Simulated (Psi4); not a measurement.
# M06-2X/cc-pVTZ (density fitting with cc-pvqz-jkfit, sweep point 5) run of CH3F (fluoromethane)

What is the vertical electron affinity of CH3F (fluoromethane) at M06-2X/cc-pVTZ (density fitting with cc-pvqz-jkfit, sweep point 5)? 

The calculation is run with Psi4 1.11.

5 further runs of the same task are left out: 3 that didn't finish, 2 set aside as unsound or not needed.

**Experimental background.**

The species is fluoromethane, a symmetric top of C₃ᵥ symmetry, and most of the values are compiled ones from reference works. The compiled geometry has a C–F bond of 1.383 Å, a C–H bond of 1.100 Å and an H–C–H angle of 110.6° [6]; a rounded C–F length of 139 pm is also tabulated [10]. Hard X-ray diffraction on the fluid near and above its critical point gave a C–F distance of 1.416 ± 0.008 Å, independent of density [9]. This distance, called an equilibrium one in the source, comes from a Debye-equation fit with a separate displacement parameter [9]. It exceeds the compiled 1.383 Å by 0.033 Å, about four times its stated uncertainty, and is unusually long for this molecule, so it is a poor reference for the free-molecule geometry. The rotational constant B, perpendicular to the symmetry axis, is 25536.12 MHz [8]. An older microwave value of 0.851204 cm⁻¹ [7] is about 0.07% lower on conversion; the former is preferred because it matches the well-established ground-state constant.

The C–F stretch ν₃ of the isolated monomer lies at 1048.6 cm⁻¹ in the infrared [13]. An older compiled value puts the CH₃ deformation ν₂ at 1468 cm⁻¹ [14], but this figure is closer to the degenerate deformation ν₅, which lies slightly above ν₂, so the assignment is doubtful. The electric dipole moment is given as 6.19 × 10⁻³⁰ C m [1], 1.85 D [2] and 1.858 D [3], which agree to within 0.01 D. The mean static polarisability, from the dielectric constant, is 3.30 × 10⁻⁴⁰ C² m² J⁻¹ [1].

Photoelectron spectroscopy gives an adiabatic ionisation energy of 12.54 eV and a vertical one of 13.05 eV for the 2e orbital [4]; another compilation has 12.47 eV for the first ionisation energy [5]. The vertical value is the one to set beside a calculation at the fixed geometry of the neutral molecule. Core-level binding energies from X-ray photoelectron spectroscopy are 293.6 ± 0.2 eV for C 1s and 692.4 ± 0.2 eV for F 1s [11]. The proton affinity is 598.9 kJ/mol [12], and the C–F bond strength, for dissociation into CH₃ and F, is 460 kJ/mol [10]. Relative to a static calculation, anharmonicity lowers the C–F stretch by roughly 20–30 cm⁻¹, zero-point energy lowers the bond strength by roughly 25 kJ/mol, and the dielectric polarisability includes a positive vibrational part beyond the electronic one.

The compiled ¹H NMR shifts of the methyl protons are 4.26 ppm [18], 4.3 ppm [17] and 4.5 ppm [16], and the geminal ²J(H–H) coupling is −9.6 Hz [15]; these are suited only to coarse comparison.

Sources

[1] a printed reference work, on molecular polarisabilities and hyperpolarisabilities of small molecules
[2] a printed reference work, on gas-phase electric dipole moments of small molecules
[3] a printed reference work, on permittivity and dipole moments of gases
[4] a printed reference work, on ionization energies of small gas-phase molecules
[5] a printed reference work, on gas-phase proton affinities and ionisation energies
[6] a printed reference work, on calculated and experimental geometries of small molecules
[7] a printed reference work, on microwave rotational spectroscopy of symmetric top molecules
[8] a printed reference work, on rotational energy levels of symmetric rotor molecules
[9] "The structure of fluid trifluoromethane and methylfluoride" (2000, arXiv:cond-mat/0006157)
[10] a printed reference work, on naming, properties and preparation of alkyl halides
[11] a printed reference work, on core-level binding energies of small gas molecules
[12] a printed reference work, on gas-phase proton affinities of small molecules
[13] a printed reference work, on infrared predissociation spectroscopy of size-selected molecular clusters
[14] a printed reference work, on photoelectron spectra of fluoromethanes and halogenated ethane
[15] a printed reference work, on geminal proton coupling constants in NMR spectroscopy
[16] a printed reference work, on proton NMR chemical shifts of organic groups
[17] a printed reference work, on proton NMR shifts, units and azeotrope tables
[18] a printed reference work, on proton NMR chemical shifts and substituent effects

This is context; the session makes no direct comparison.

## (1) The molecule

CH3F has 5 atoms, charge 0, and is taken as a singlet. SMILES: `CF`. Geometry: relaxed at PBE0-D4/def2-TZVP.

Bond lengths: C1–F2 1.376 Å, C1–H3 1.092 Å, C1–H4 1.092 Å, C1–H5 1.092 Å. Angles: F2–C1–H3 109.1°, F2–C1–H4 109.1°, F2–C1–H5 109.1°, H3–C1–H4 109.9°, H3–C1–H5 109.9°, H4–C1–H5 109.9°.

## (2) A single-point energy at M06-2X/cc-pVTZ (density fitting with cc-pvqz-jkfit, sweep point 5)

Input file input.inp:

```
memory 1600 mb

molecule {
  0 1
  C     -0.09580911     0.06217199     0.01473986
  F      2.06754935    -1.34265041    -0.31860782
  H     -1.73609139    -1.18466931    -0.10960412
  H     -0.19804330     1.50422200    -1.45886857
  H     -0.03741658     0.96092573     1.87215167
  units au
  symmetry c1
}

set {
  basis cc-pVTZ
  puream true
  scf_type df
  dft_radial_points 99
  dft_spherical_points 590
  df_basis_scf cc-pvqz-jkfit
}

result = energy('m06-2x')
print_variables()
```

On the command line:

```
$ psi4 -n 1 input.inp input.out
```

input.out:

```text
[...]
  Running in c1 symmetry.
[...]
  Nuclear repulsion =   37.451250130287569
[...]
  Multiplicity = 1
[...]
  Nalpha       = 9
  Nbeta        = 9
[...]
    Number of basis functions: 102
[...]
   @DF-RKS iter   1:  -139.67564515279685   -4.11247e-01   3.74524e-03 ADIIS/DIIS
[...]
   @DF-RKS iter   7:  -139.73883133760077   -3.87501e-08   2.04350e-07 DIIS
[...]
    Orbital Energies [Eh]
    ---------------------
    Doubly Occupied:
       1A    -25.220466     2A    -10.608588     3A     -1.334992
       4A     -0.798095     5A     -0.571903     6A     -0.571888
       7A     -0.568463     8A     -0.424944     9A     -0.424926
[...]
  @DF-RKS Final Energy:  -139.73883133760077
   => Energetics <=
    Nuclear Repulsion Energy =             37.4512501302875691
    One-Electron Energy =                -266.6156024104783455
    Two-Electron Energy =                  97.5763556621608217
    DFT Exchange-Correlation Energy =      -8.1508347195708293
    Empirical Dispersion Energy =           0.0000000000000000
    VV10 Nonlocal Energy =                  0.0000000000000000
    Total Energy =                       -139.7388313376007716
[...]
 Multipole Moments:
 ------------------------------------------------------------------------------------
     Multipole            Electronic (a.u.)      Nuclear  (a.u.)        Total (a.u.)
 ------------------------------------------------------------------------------------
 L = 1.  Multiply by 2.5417464519 to convert [e a0] to [Debye]
 Dipole X            :          2.4633008           -3.0609235           -0.5976227
 Dipole Y            :         -1.5997818            1.9878344            0.3880526
 Dipole Z            :         -0.3795379            0.4716312            0.0920933
 Magnitude           :                                                    0.7184838
[...]
```

Run time: 17 s. Hardware: 1 thread of Intel Xeon 6975P-C (Granite Rapids), shared host; peak memory 1.2 GiB.

## (3) The doublet anion

Input file ch3f.dat:

```
memory 1.6 GB

molecule molecule1 {
  -1 2
  C     -0.09580911     0.06217199     0.01473986
  F      2.06754935    -1.34265041    -0.31860782
  H     -1.73609139    -1.18466931    -0.10960412
  H     -0.19804330     1.50422200    -1.45886857
  H     -0.03741658     0.96092573     1.87215167
  units bohr
  symmetry c1
}

set {
  basis cc-pVTZ
  reference uks
  puream true
  scf_type df
  dft_radial_points 99
  dft_spherical_points 590
  df_basis_scf cc-pvqz-jkfit
  maxiter 100
}

energy("m06-2x")
print_variables()
```

On the command line:

```
$ psi4 -i ch3f.dat -o ch3f.out -n 1
```

ch3f.out:

```text
[...]
  Running in c1 symmetry.
[...]
  Nuclear repulsion =   37.451250130287569
[...]
  Multiplicity = 2
[...]
  Nalpha       = 10
  Nbeta        = 9
[...]
    Number of basis functions: 102
[...]
   @DF-UKS iter   1:  -139.31612222119688   -5.17242e-02   6.82997e-03 DIIS/ADIIS
[...]
   @DF-UKS iter  11:  -139.62638891721906   -2.66883e-08   4.34697e-07 DIIS
[...]
   @S^2 Observed:                7.505927587E-01
[...]
    Orbital Energies [Eh]
    ---------------------
    Alpha Occupied:
       1A    -25.017666     2A    -10.370571     3A     -1.132441
       4A     -0.579056     5A     -0.361028     6A     -0.360216
       7A     -0.360204     8A     -0.206573     9A     -0.206552
      10A      0.145975
    Alpha Virtual:
      11A      0.304404    12A      0.304407    13A      0.323337
      14A      0.458859    15A      0.458862    16A      0.587113
      17A      0.668741    18A      0.668858    19A      0.668890
      20A      0.699647    21A      0.811456    22A      0.811467
      23A      0.900965    24A      1.081261    25A      1.081265
[...]
  @DF-UKS Final Energy:  -139.62638891721906
   => Energetics <=
    Nuclear Repulsion Energy =             37.4512501302875691
    One-Electron Energy =                -270.3530253556617140
    Two-Electron Energy =                 101.5139995568654143
    DFT Exchange-Correlation Energy =      -8.2386132487103438
    Empirical Dispersion Energy =           0.0000000000000000
    VV10 Nonlocal Energy =                  0.0000000000000000
    Total Energy =                       -139.6263889172190602
[...]
 Multipole Moments:
 ------------------------------------------------------------------------------------
     Multipole            Electronic (a.u.)      Nuclear  (a.u.)        Total (a.u.)
 ------------------------------------------------------------------------------------
 L = 1.  Multiply by 2.5417464519 to convert [e a0] to [Debye]
 Dipole X            :          4.2370538           -3.0609235            1.1761303
 Dipole Y            :         -2.7517425            1.9878344           -0.7639081
 Dipole Z            :         -0.6528717            0.4716312           -0.1812405
 Magnitude           :                                                    1.4141026
[...]
```

Run time: 32 s. Hardware: 1 thread of Intel Xeon 6975P-C (Granite Rapids), shared host; peak memory 1.2 GiB.

## (4) Summary of results

At M06-2X/cc-pVTZ (density fitting with cc-pvqz-jkfit, sweep point 5):

| quantity | value |
| --- | --- |
| singlet CH3F: total energy | -139.73883 Eh |
| singlet CH3F: dipole moment | 1.83 D |
| singlet CH3F: HOMO energy | -11.56 eV |
| singlet CH3F: LUMO energy | 2.11 eV |
| singlet CH3F: HOMO–LUMO gap | 13.67 eV |
| doublet anion: total energy | -139.62639 Eh |
| doublet anion: HOMO energy (highest over α and β) | 3.97 eV |
| doublet anion: LUMO energy (lowest over α and β) | 5.26 eV |
| doublet anion: ⟨S²⟩ | 0.751 |
| vertical electron affinity (to the doublet anion) | -3.060 eV |

In words: The anion lies 3.06 eV (71 kcal/mol) above the neutral: the electron isn't bound at this level, and such a value depends on the basis. Without diffuse functions anions come out too high. The HOMO (doublet anion) lies at positive energy, 3.97 eV; only total energies tell whether the electron is bound.
